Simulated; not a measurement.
# V: the equilibrium cell, part 2 of 2

The equilibrium cell and energy of V in the structure given, which may be a polymorph.

DFT PBE+D3(BJ), scalar-relativistic, plane waves, PAW.

### 4 Full relaxation

input.yaml reads:

```yaml
crystal:
  lattice:
    - [-1.4791680733, 1.4791680733, 1.4791680733]
    - [1.4791680733, -1.4791680733, 1.4791680733]
    - [1.4791680733, 1.4791680733, -1.4791680733]
  atoms:
    - { symbol: V, position: [0.0, 0.0, 0.0] }
basis:
  ecutwfc: 420
kpoints:
  mp_grid: { grid: [20, 20, 20] }
hamiltonian:
  xc: pbe
  dispersion: d3bj
scf:
  occupations: { method: gaussian, width: 0.1 }
output:
  forces: true
  stress: true
  eigenvalues: true
relax:
  adjacent_minimum: "off"
  f_tol: 0.005
  max_steps: 80
  cell: { stress_tol: 0.05 }
```

The program printed:

```text
Engine: dft, x86_64-unknown-linux-gnu
Pseudopotentials: kind: paw
Pseudopotential: V, paw, valence charge 13, recommended cutoff 420 eV (normal), V.paw
Functional definition: PBE
  parameter kappa = 0.804
  parameter beta = 0.06672455060314922
  exchange = pbe_x(kappa = kappa, mu = beta*pi^2/3)
  correlation = pbe_c(beta = beta)
Crystal: 1 atoms, lattice volume = 12.945 Å³
Basis set: ecut = 420 eV, 249 PW (Γ), exchange–correlation on 36×36×36 points (8 copies of the dense FFT grid, shifted against one another)
Bands: 11, of which v1, the nominal top of the filled ones, is band 7 counted from 1 (6 counted from 0)
Symmetry: 48 space group operations
Space group: Im-3m (ITA 229), of the structure as read, at distance tolerance 2.3e-5 Å
k-points: 256 of 8000
Non-local potential: V, projectors of the file, l = 0: 3, l = 1: 2, l = 2: 3, l = 3: 1
PAW form: soft (Blöchl's): semilocal exchange-correlation on the pseudo side does not see the compensation charge
PAW one-centre angular grid: V, 590 points (default); XC on 64 Gauss nodes
Initial density: superposition of atomic densities (neutral atoms: chi_scale 0, normalization atom), corrected by the library's trained network
Initial wavefunctions: pseudopotential atomic-orbital guess
Functional: x = pbe(κ = 0.804, μ = 0.2195149727645171), c = pbe(β = 0.06672455060314922)
SCF iter   1: F=—  HF=-2913.111803 eV  |F-HF|=—  |Δ(HF+E_count)|=         —  Δρ=5.81e-3  dr2=1.15e-3  ethr=1.77e-3  ⟨swp⟩=4.0  Hψ=14184  notcnv=0
preconditioner: auto → none  [metal: Δε(μ)=0.014 eV  Ē_g=7.019 eV  σ=0.100 eV  W_gap=0.08  n_scr=0 (ndim 8)  ℏωp=23.1 eV  f_vac=0.000  D(μ)=1.69/eV (n_scr^D=18)]
SCF iter   2: F=—  HF=-2913.111784 eV  |F-HF|=—  |Δ(HF+E_count)|=   1.88e-5  Δρ=2.92e-3  dr2=2.86e-4  ethr=8.84e-6  ⟨swp⟩=1.0  Hψ=4864  notcnv=0
SCF iter   3: F=—  HF=-2913.111885 eV  |F-HF|=—  |Δ(HF+E_count)|=   1.01e-4  Δρ=1.27e-3  dr2=1.63e-4  ethr=2.20e-6  ⟨swp⟩=2.6  Hψ=4101  notcnv=0
SCF iter   4: F=—  HF=-2913.111831 eV  |F-HF|=—  |Δ(HF+E_count)|=   5.37e-5  Δρ=2.86e-5  dr2=4.41e-8  ethr=1.25e-6  ⟨swp⟩=2.9  Hψ=4479  notcnv=0
SCF iter   5: F=—  HF=-2913.111831 eV  |F-HF|=—  |Δ(HF+E_count)|=   5.90e-7  Δρ=1.37e-5  dr2=1.87e-8  ethr=3.40e-10  ⟨swp⟩=2.0  Hψ=4407  notcnv=0
SCF iter   6: F=-2913.111831 eV  HF=-2913.111831 eV  |F-HF|=1.55e-11  |Δ(HF+E_count)|=   3.95e-9  Δρ=7.85e-7  dr2=3.16e-11  ethr=1.44e-10  ⟨swp⟩=2.5  Hψ=8964  notcnv=0
SCF 1 converged in 6 iterations: F = -2913.111831 eV  dr2 = 3.16e-11
relax step   1: F+E_penalty+E_count = -2913.11183089 eV  Δ(F+E_penalty+E_count) = +0.000e0 eV  max|allowed force component| = 0.000e0 eV/Å  Δτ_max = 0.0000 Å  P = -1.433 GPa  Ω = 12.945 Å³  (6 SCF iters, dr2 threshold 1.00e-7 eV, accepted)
Crystal: 1 atoms, lattice volume = 12.853 Å³
Initial density: handed on by an earlier stage of this run
Initial wavefunctions: those handed on with the density
iter 1 solved again at ethr=1.21e-7 eV; its pass at ethr=3.10e-3 eV (dr2=1.57e-5 eV) is discarded
SCF iter   1: F=—  HF=-2913.112311 eV  |F-HF|=—  |Δ(HF+E_count)|=         —  Δρ=3.96e-4  dr2=1.85e-5  ethr=1.21e-7  ⟨swp⟩=2.1  Hψ=18483  notcnv=0
preconditioner: auto → none  [metal: Δε(μ)=0.012 eV  Ē_g=7.073 eV  σ=0.100 eV  W_gap=0.07  n_scr=0 (ndim 8)  ℏωp=23.2 eV  f_vac=0.000  D(μ)=1.68/eV (n_scr^D=18)]
SCF iter   2: F=—  HF=-2913.112311 eV  |F-HF|=—  |Δ(HF+E_count)|=   3.09e-7  Δρ=2.63e-4  dr2=4.35e-6  ethr=1.21e-7  ⟨swp⟩=2.0  Hψ=4453  notcnv=0
SCF iter   3: F=—  HF=-2913.112311 eV  |F-HF|=—  |Δ(HF+E_count)|=   2.47e-8  Δρ=8.88e-5  dr2=2.90e-7  ethr=3.35e-8  ⟨swp⟩=2.7  Hψ=4082  notcnv=0
SCF iter   4: F=-2913.112312 eV  HF=-2913.112312 eV  |F-HF|=2.22e-8  |Δ(HF+E_count)|=   1.14e-6  Δρ=1.87e-5  dr2=3.60e-8  ethr=7.69e-10  ⟨swp⟩=5.0  Hψ=12217  notcnv=0
SCF 2 converged in 4 iterations: F = -2913.112312 eV  dr2 = 3.60e-8
relax step   2: F+E_penalty+E_count = -2913.11231232 eV  Δ(F+E_penalty+E_count) = -4.814e-4 eV  max|allowed force component| = 0.000e0 eV/Å  Δτ_max = 0.0000 Å  P = -0.027 GPa  Ω = 12.853 Å³  energy of the carried Pulay correction = +5.740e-5 eV  (4 SCF iters, dr2 threshold 1.00e-7 eV, accepted)
Initial wavefunctions: pseudopotential atomic-orbital guess (no wavefunctions were taken with the density)
iter 1 solved again at ethr=9.58e-10 eV; its pass at ethr=3.10e-3 eV (dr2=1.25e-7 eV) is discarded
SCF iter   1: F=—  HF=-2913.112257 eV  |F-HF|=—  |Δ(HF+E_count)|=         —  Δρ=2.66e-5  dr2=4.05e-8  ethr=9.58e-10  ⟨swp⟩=2.7  Hψ=22048  notcnv=0
preconditioner: auto → none  [metal: Δε(μ)=0.013 eV  Ē_g=7.072 eV  σ=0.100 eV  W_gap=0.07  n_scr=0 (ndim 8)  ℏωp=23.2 eV  f_vac=0.000  D(μ)=1.68/eV (n_scr^D=18)]
SCF iter   2: F=—  HF=-2913.112258 eV  |F-HF|=—  |Δ(HF+E_count)|=   5.99e-7  Δρ=1.16e-5  dr2=7.66e-9  ethr=3.11e-10  ⟨swp⟩=2.1  Hψ=4429  notcnv=0
SCF iter   3: F=—  HF=-2913.112258 eV  |F-HF|=—  |Δ(HF+E_count)|=   1.06e-9  Δρ=6.26e-6  dr2=5.97e-10  ethr=5.89e-11  ⟨swp⟩=2.5  Hψ=4015  notcnv=0
SCF iter   4: F=-2913.112258 eV  HF=-2913.112258 eV  |F-HF|=1.36e-12  |Δ(HF+E_count)|=   1.23e-9  Δρ=2.49e-7  dr2=1.72e-12  ethr=1.00e-12  ⟨swp⟩=3.3  Hψ=10530  notcnv=0
SCF 3 converged in 4 iterations: F = -2913.112258 eV  dr2 = 1.72e-12
relax step   3: F+E_penalty+E_count = -2913.11225795 eV  Δ(F+E_penalty+E_count) = +5.437e-5 eV  max|allowed force component| = 0.000e0 eV/Å  Δτ_max = 0.0000 Å  P = -0.026 GPa  Ω = 12.853 Å³  stress off target by 2.56e-2 GPa  SCF on the basis re-selected at this cell (its energy is not comparable with the rows above)  (4 SCF iters)
basis re-selected at this cell: Δ(F+E_penalty+E_count) = +5.437e-5 eV, ΔP = +0.001 GPa vs the last step (what re-selecting the basis moved, of the pressure what is left beyond the Pulay correction that the steps carried, after the strain that the cell walked since its last selection, with what the two solves' SCF thresholds leave and, on support functions, any second-order correction that the steps lacked; it is no measure of the basis error at this ecutwfc). This SCF's stress stands 2.56e-2 GPa from its target on what of the cell is left free (relax.cell.stress_tol is 5.00e-2 GPa) and its largest allowed force component is 0.00e0 eV/Å (relax.f_tol is 5.00e-3 eV/Å): within both
SCF converged after 4 iterations
Free energy (F): -2913.112258 eV
Harris-Foulkes:  -2913.112258 eV  (|F-HF|=1.36e-12)
Internal energy: -2913.103867 eV  (E = F + TS)
E sigma→0 (E₀):  -2913.108062 eV
Entropy (-TS):   -0.008391 eV (-8.391 meV/atom)
Fermi energy:    17.449509 eV
--- Per-component energies (eV) ---
  E_band       = -132.157809
  E_kinetic    = 337.886521
  E_local      = -860.646954  (includes V_loc(G=0)·N_el)
  E_nonlocal   = -45.382803
  E_hartree    = 400.166527
  E_xc         = -130.980759
  E_vxc        = -166.105802  (∫ρ·V_xc dr)
  E_paw        = -1113.023418  (= ΣΔE_a)
  E_vpaw       = -198.242113  (= ΣTr[D̂ρ^β])
  E_aug_tail   = 0.000282  (compensation charges beyond the density's cutoff)
  E_ewald      = -1500.409981
  E_disp       = -0.713281  (pairwise vdW)
  E_smearing   = -0.008391  (= −TS)
  E_closure    = -0.000000  (closes the sum)
  Σ components = -2913.112258   (vs F -2913.112258, Δ=0.00e0)
--- Forces (eV/Å), atoms counted from 1 ---
  atom   1  V      0.00000000     0.00000000     0.00000000
  max |Σ_I F_I| component: 2.88e-32 eV/Å
--- Stress (GPa, compression-positive) ---
       -0.025624       0.000000      -0.000000
        0.000000      -0.025624       0.000000
       -0.000000      -0.000000      -0.025624
  P = ⅓ Tr σ = -0.0256 GPa (-0.256 kbar)
--- Band table (eV; the first three rows and the last of 256) ---
  k-point 0: bands = ["-46.1925", "-19.4084", "-19.4084", "-19.4084", "10.7629", "17.8720", "17.8720", "17.8720", "20.0077", "20.0077", "38.3648"]
  k-point 1: bands = ["-46.1867", "-19.4352", "-19.4165", "-19.4086", "10.8687", "17.8254", "17.8628", "17.9492", "19.9524", "20.0107", "38.1922"]
  k-point 2: bands = ["-46.1701", "-19.5128", "-19.4400", "-19.4092", "11.1786", "17.6925", "17.8230", "18.1771", "19.8176", "20.0212", "37.6734"]
  k-point 255: bands = ["-45.7919", "-20.1168", "-20.1168", "-20.1168", "14.2312", "14.2312", "21.4117", "21.4117", "21.4117", "28.1182", "28.1182"]
--- Relaxed structure (2 steps of the walk, 2 accepted, 1 SCFs on fresh bases) ---
  F+E_penalty+E_count = -2913.11225795 eV   max|allowed force component| = 0.000e0 eV/Å   (the final SCF, on the basis selected at the relaxed cell)
  cell:  # Å, volume = 12.8527 Å³
    - [-1.4756334253632484, 1.4756334253632484, 1.4756334253632484]
    - [1.4756334253632484, -1.4756334253632484, 1.4756334253632484]
    - [1.4756334253632484, 1.4756334253632484, -1.4756334253632484]
  atoms:
    - { symbol: V, position: [0.0, 0.0, 0.0] }
```

Run time: 6.8 s. Hardware: 1 thread of an x86-64 CPU, shared host; peak memory 0.4 GiB.

The steps of the relaxation:

```
step  energy from step 1 (eV/cell)  largest force component (eV/Å)  pressure (GPa)  volume (Å³)
   1                        0.0000                          0.0000           -1.43        12.95
   2                       -0.0005                          0.0000           -0.03        12.85
   3                       -0.0004                          0.0000           -0.03        12.85
```

Step 1 is the start. Step 3 repeats the geometry before it on a plane-wave basis chosen anew for that cell, so its energy need not be comparable with the rows above.

Lengths and angles in the start's conventional setting:

|  | before | after | change |
| --- | --- | --- | --- |
| a (Å) | 2.958 | 2.951 | -0.2 % |
| b (Å) | 2.958 | 2.951 | -0.2 % |
| c (Å) | 2.958 | 2.951 | -0.2 % |
| volume (Å³/atom) | 12.95 | 12.85 | -0.7 % |
| shortest distance (Å) | 2.562 | 2.556 | -0.2 % |
| space group (0.01 Å) | Im-3m | Im-3m | same |

Forces and stress were held to the start's 48 operations: a distortion of lower symmetry was not tested.

### 5 Outcome

The summary covers parts 1 to 2. Changes of volume or cell count from the first structure of part 1.

```
                      quantity                                                                      value
   relaxed cell (conventional)  a = 2.951 Å, b = 2.951 Å, c = 2.951 Å, α = 90.00°, β = 90.00°, γ = 90.00°
          space group (0.01 Å)                                                            Im-3m (No. 229)
                        volume                                                              12.85 Å³/atom
energy, smearing taken to zero                                                         -2913.1081 eV/atom
               gap on the mesh                                                               none (metal)
            remaining pressure                                                                  -0.03 GPa
```

**Reading.** The cell shrank by 7.2 % in volume on relaxing. Measured lattice constant a of V: 3.024 Å (300 K; a printed reference work, data compilation). This calculation gives 2.951 Å (-2.4 %). That is the cell relaxed with PBE+D3(BJ), without thermal expansion or zero-point motion. It is a metal on this mesh.
